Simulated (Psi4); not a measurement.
# O3LYP/6-311+G(d,p) (Cholesky decomposition) run of C3H2O (propiolaldehyde)

Aim: the energy difference between two shapes of C3H2O (propiolaldehyde) at O3LYP/6-311+G** (Cholesky decomposition), from 2 runs. 

The calculation is run with Psi4 1.11.

5 further runs of the same task are left out: 2 that didn't finish, 3 set aside as unsound or not needed.

**What is known from experiment.**

Propynal (HC≡C–CHO), free molecule: measured structure, rotational constants and dipole moment

Rotational spectroscopy gives the most precise data. A least-squares fit to Fourier-transform microwave and millimetre-wave lines of the main isotopologue in the gas phase, new lines being combined with literature ones, yields A = 68035.25798 ± 0.00032 MHz, B = 4826.223741 ± 0.000022 MHz and C = 4499.591856 ± 0.000023 MHz (S reduction, Iʳ representation) [2]. An earlier fit tabulated beside it differs by about 1 kHz in A and 0.1 kHz in B and C [2]. The constants belong to the ground vibrational state, and zero-point motion changes them by far more than these uncertainties, so constants computed from an equilibrium geometry need a vibrational correction before comparison.

Electron diffraction on the gas, analysed together with microwave data, gives the individual bond lengths and angles. A reference work lists these thermal-average (r_g) distances from a 1972 study: C≡C 1.211 ± 0.006 Å, C=O 1.214 ± 0.005 Å, C–C 1.4527 ± 0.0023 Å, acetylenic C–H 1.085 ± 0.007 Å and aldehyde C–H 1.130 ± 0.006 Å [1]. The C≡C and C=O lengths differ by less than their uncertainties, whereas the aldehyde C–H bond is clearly longer than the acetylenic one.

The angles from the same study refer to the zero-point average structure: C–C=O is 124.2 ± 0.2°, O=C–H 122.1 ± 0.8° and C≡C–C 178.6 ± 0.3° [1]. The chain is thus slightly bent, with the triple bond anti to C=O [1]. Because distances and angles are averaged differently, they do not form a single consistent geometry.

For the total electric dipole moment, a reference work gives 2.47 D [3], slightly above the usual value of about 2.4 D.

Sources

[1] a printed reference work, on gas-phase structures of small organic molecules
[2] "High Spectral Resolution Observations of Propynal (HCCCHO) towards TMC-1 from the GOTHAM Large Program on the Green Bank Telescope" (2024, arXiv:2409.16435)
[3] a printed reference work, on electric dipole moments of carbon-containing molecules

This is context; the session makes no direct comparison.

## (1) The structure to begin with

C3H2O: 6 atoms, total charge 0, spin state singlet. As SMILES, `C#CC=O`. The shape is that of a PBE0-D4/def2-TZVP optimisation.

Bond lengths: C1–C2 1.202 Å, C2–C3 1.444 Å, C3–O4 1.202 Å, C1–H5 1.066 Å, C3–H6 1.106 Å. Angles: C1–C2–C3 177.4°, C2–C3–O4 123.9°, C2–C1–H5 178.9°, C2–C3–H6 114.4°, O4–C3–H6 121.7°.

## (2) The response to a field at O3LYP/6-311+G(d,p) (Cholesky decomposition)

input.dat reads:

```
memory 1600 mb

molecule molecule1 {
  C     -0.362100     1.068300    -1.031800
  C     -0.096200     0.205600    -0.238600
  C      0.272800    -0.794900     0.734400
  O     -0.319100    -1.829900     0.889400
  H     -0.613300     1.822400    -1.741500
  H      1.160000    -0.535700     1.342000
}

set {
  reference rks
  scf_type  cd
}

result, w = properties('o3lyp/6-311+G**', properties=['dipole_polarizabilities'], return_wfn=True)
```

The run is started by

```console
$ psi4 -i input.dat -o output.dat -n 1
```

output.dat, shortened:

```text
[...]
  Running in c1 symmetry.
[...]
  Nuclear repulsion =   89.271270824397206
[...]
  Multiplicity = 1
[...]
  Nalpha       = 14
  Nbeta        = 14
[...]
    Number of basis functions: 100
[...]
   @RKS iter   1:  -190.37489575037779   -4.73309e-01   7.36068e-03 DIIS/ADIIS
[...]
   @RKS iter   9:  -190.64111138683671   -5.57026e-08   6.98647e-07 DIIS
[...]
    Orbital Energies [Eh]
    ---------------------
    Doubly Occupied:
       1A    -18.986072     2A    -10.173879     3A    -10.093483
       4A    -10.085543     5A     -1.048441     6A     -0.773620
       7A     -0.662395     8A     -0.542426     9A     -0.503966
      10A     -0.447521    11A     -0.411860    12A     -0.306249
      13A     -0.303111    14A     -0.268608
[...]
  @RKS Final Energy:  -190.64111138683671
   => Energetics <=
    Nuclear Repulsion Energy =             89.2712708243972060
    One-Electron Energy =                -434.3847177731079796
    Two-Electron Energy =                 177.1164373010369957
    DFT Exchange-Correlation Energy =     -22.6441017391629522
    Empirical Dispersion Energy =           0.0000000000000000
    VV10 Nonlocal Energy =                  0.0000000000000000
    Total Energy =                       -190.6411113868367124
[...]
 Multipole Moments:
 ------------------------------------------------------------------------------------
     Multipole            Electronic (a.u.)      Nuclear  (a.u.)        Total (a.u.)
 ------------------------------------------------------------------------------------
 L = 1.  Multiply by 2.5417464519 to convert [e a0] to [Debye]
 Dipole X            :         -0.3683788            0.7469126            0.3785338
 Dipole Y            :         -0.9201560            1.9709284            1.0507724
 Dipole Z            :          0.2757722           -0.6274852           -0.3517130
 Magnitude           :                                                    1.1709451
[...]
```

Run time: 14 s. Hardware: 1 thread of AMD EPYC 9B45 (Zen 5), shared host; peak memory 0.54 GiB.

## (3) The distorted shape at the same level

c3h2o.py reads:

```python
import psi4

psi4.set_memory(1600000000)
psi4.set_num_threads(1)
psi4.set_output_file('output.dat', False)

geom = psi4.geometry("""
0 1
C     -0.88652722     2.00280734    -2.02494737
C     -0.43381876     0.42310023    -0.58684311
C      0.27645559    -1.85529720     1.42978757
O     -0.38029415    -3.55078405     1.48515088
H     -1.29317927     3.36000486    -3.02031714
H      2.06606592    -1.26916463     2.40562514
units au
""")

psi4.set_options({
    'reference': 'rks',
    'scf_type': 'cd',
})

result = psi4.properties("o3lyp/6-311+G**", properties=['dipole_polarizabilities'])
print(f'o3lyp/6-311+G** energy: {result:.10f} Eh')
for k, v in sorted(psi4.core.scalar_variables().items()):
    print(f'{k:45s} {v:18.10f}')
```

The run is started by

```console
$ python c3h2o.py
```

output.dat, shortened:

```text
[...]
  Running in c1 symmetry.
[...]
  Nuclear repulsion =   93.621154236988644
[...]
  Multiplicity = 1
[...]
  Nalpha       = 14
  Nbeta        = 14
[...]
    Number of basis functions: 100
[...]
   @RKS iter   1:  -190.07293761486022    2.78764e-02   9.19097e-03 DIIS/ADIIS
[...]
   @RKS iter   9:  -190.44663536878164   -1.05802e-07   5.94467e-07 DIIS
[...]
    Orbital Energies [Eh]
    ---------------------
    Doubly Occupied:
       1A    -19.002167     2A    -10.163469     3A    -10.045017
       4A    -10.031628     5A     -1.214111     6A     -0.744243
       7A     -0.610860     8A     -0.569671     9A     -0.534377
      10A     -0.519571    11A     -0.498410    12A     -0.290802
      13A     -0.287238    14A     -0.270386
[...]
  @RKS Final Energy:  -190.44663536878164
   => Energetics <=
    Nuclear Repulsion Energy =             93.6211542369886445
    One-Electron Energy =                -442.1680194291336647
    Two-Electron Energy =                 181.0164568340873359
    DFT Exchange-Correlation Energy =     -22.9162270107239934
    Empirical Dispersion Energy =           0.0000000000000000
    VV10 Nonlocal Energy =                  0.0000000000000000
    Total Energy =                       -190.4466353687816422
[...]
 Multipole Moments:
 ------------------------------------------------------------------------------------
     Multipole            Electronic (a.u.)      Nuclear  (a.u.)        Total (a.u.)
 ------------------------------------------------------------------------------------
 L = 1.  Multiply by 2.5417464519 to convert [e a0] to [Debye]
 Dipole X            :         -0.5034114            0.7108388            0.2074275
 Dipole Y            :         -1.6517347            1.9092842            0.2575495
 Dipole Z            :          0.6015217           -0.4660221            0.1354996
 Magnitude           :                                                    0.3573766
[...]
```

Standard output:

```text
o3lyp/6-311+G** energy: -190.4466353688 Eh
CURRENT ENERGY                                   -190.4466353688
CURRENT REFERENCE ENERGY                         -190.4466353688
DD SOLVATION ENERGY                                 0.0000000000
DFT FUNCTIONAL TOTAL ENERGY                      -190.4466353688
DFT TOTAL ENERGY                                 -190.4466353688
DFT VV10 ENERGY                                     0.0000000000
DFT XC ENERGY                                     -22.9162270107
DIPOLE POLARIZABILITY XX                           25.0790265699
DIPOLE POLARIZABILITY XY                           -2.2718890037
DIPOLE POLARIZABILITY XZ                            6.6677232315
DIPOLE POLARIZABILITY YX                           -2.2718874461
DIPOLE POLARIZABILITY YY                           37.9974879806
DIPOLE POLARIZABILITY YZ                          -12.9520902566
DIPOLE POLARIZABILITY ZX                            6.6677246178
DIPOLE POLARIZABILITY ZY                          -12.9520899594
DIPOLE POLARIZABILITY ZZ                           32.8599682071
GRID ELECTRONS ALPHA                               14.0000004035
GRID ELECTRONS BETA                                14.0000004035
GRID ELECTRONS TOTAL                               28.0000008070
NUCLEAR REPULSION ENERGY                           93.6211542370
ONE-ELECTRON ENERGY                              -442.1680194291
PCM POLARIZATION ENERGY                             0.0000000000
PE ENERGY                                           0.0000000000
SCF ITERATION ENERGY                             -190.4466353688
SCF ITERATIONS                                      9.0000000000
SCF TOTAL ENERGY                                 -190.4466353688
TWO-ELECTRON ENERGY                               181.0164568341
XC GRID RADIAL POINTS                              75.0000000000
XC GRID SPHERICAL POINTS                          302.0000000000
XC GRID TOTAL POINTS                           131611.0000000000
```

Run time: 13 s. Hardware: 1 thread of AMD EPYC 9B45 (Zen 5), shared host; peak memory 0.54 GiB.

## (4) Summary of results

At O3LYP/6-311+G** (Cholesky decomposition):

| quantity | value |
| --- | --- |
| first shape: total energy | -190.64111 Eh |
| first shape: dipole moment | 2.98 D |
| first shape: HOMO energy | -7.31 eV |
| first shape: LUMO energy | -2.70 eV |
| first shape: HOMO–LUMO gap | 4.61 eV |
| first shape: mean static polarisability | 35.5 bohr³ |
| distorted shape: total energy | -190.44664 Eh |
| distorted shape: dipole moment | 0.91 D |
| distorted shape: HOMO energy | -7.36 eV |
| distorted shape: LUMO energy | -1.11 eV |
| distorted shape: HOMO–LUMO gap | 6.24 eV |
| distorted shape: mean static polarisability | 32.0 bohr³ |
| energy change with the atoms displaced | 5.292 eV |

What this shows: With the atoms displaced the energy rises by 5.29 eV (511 kJ/mol). The first shape isn't relaxed at this level, so the change isn't measured from a minimum.
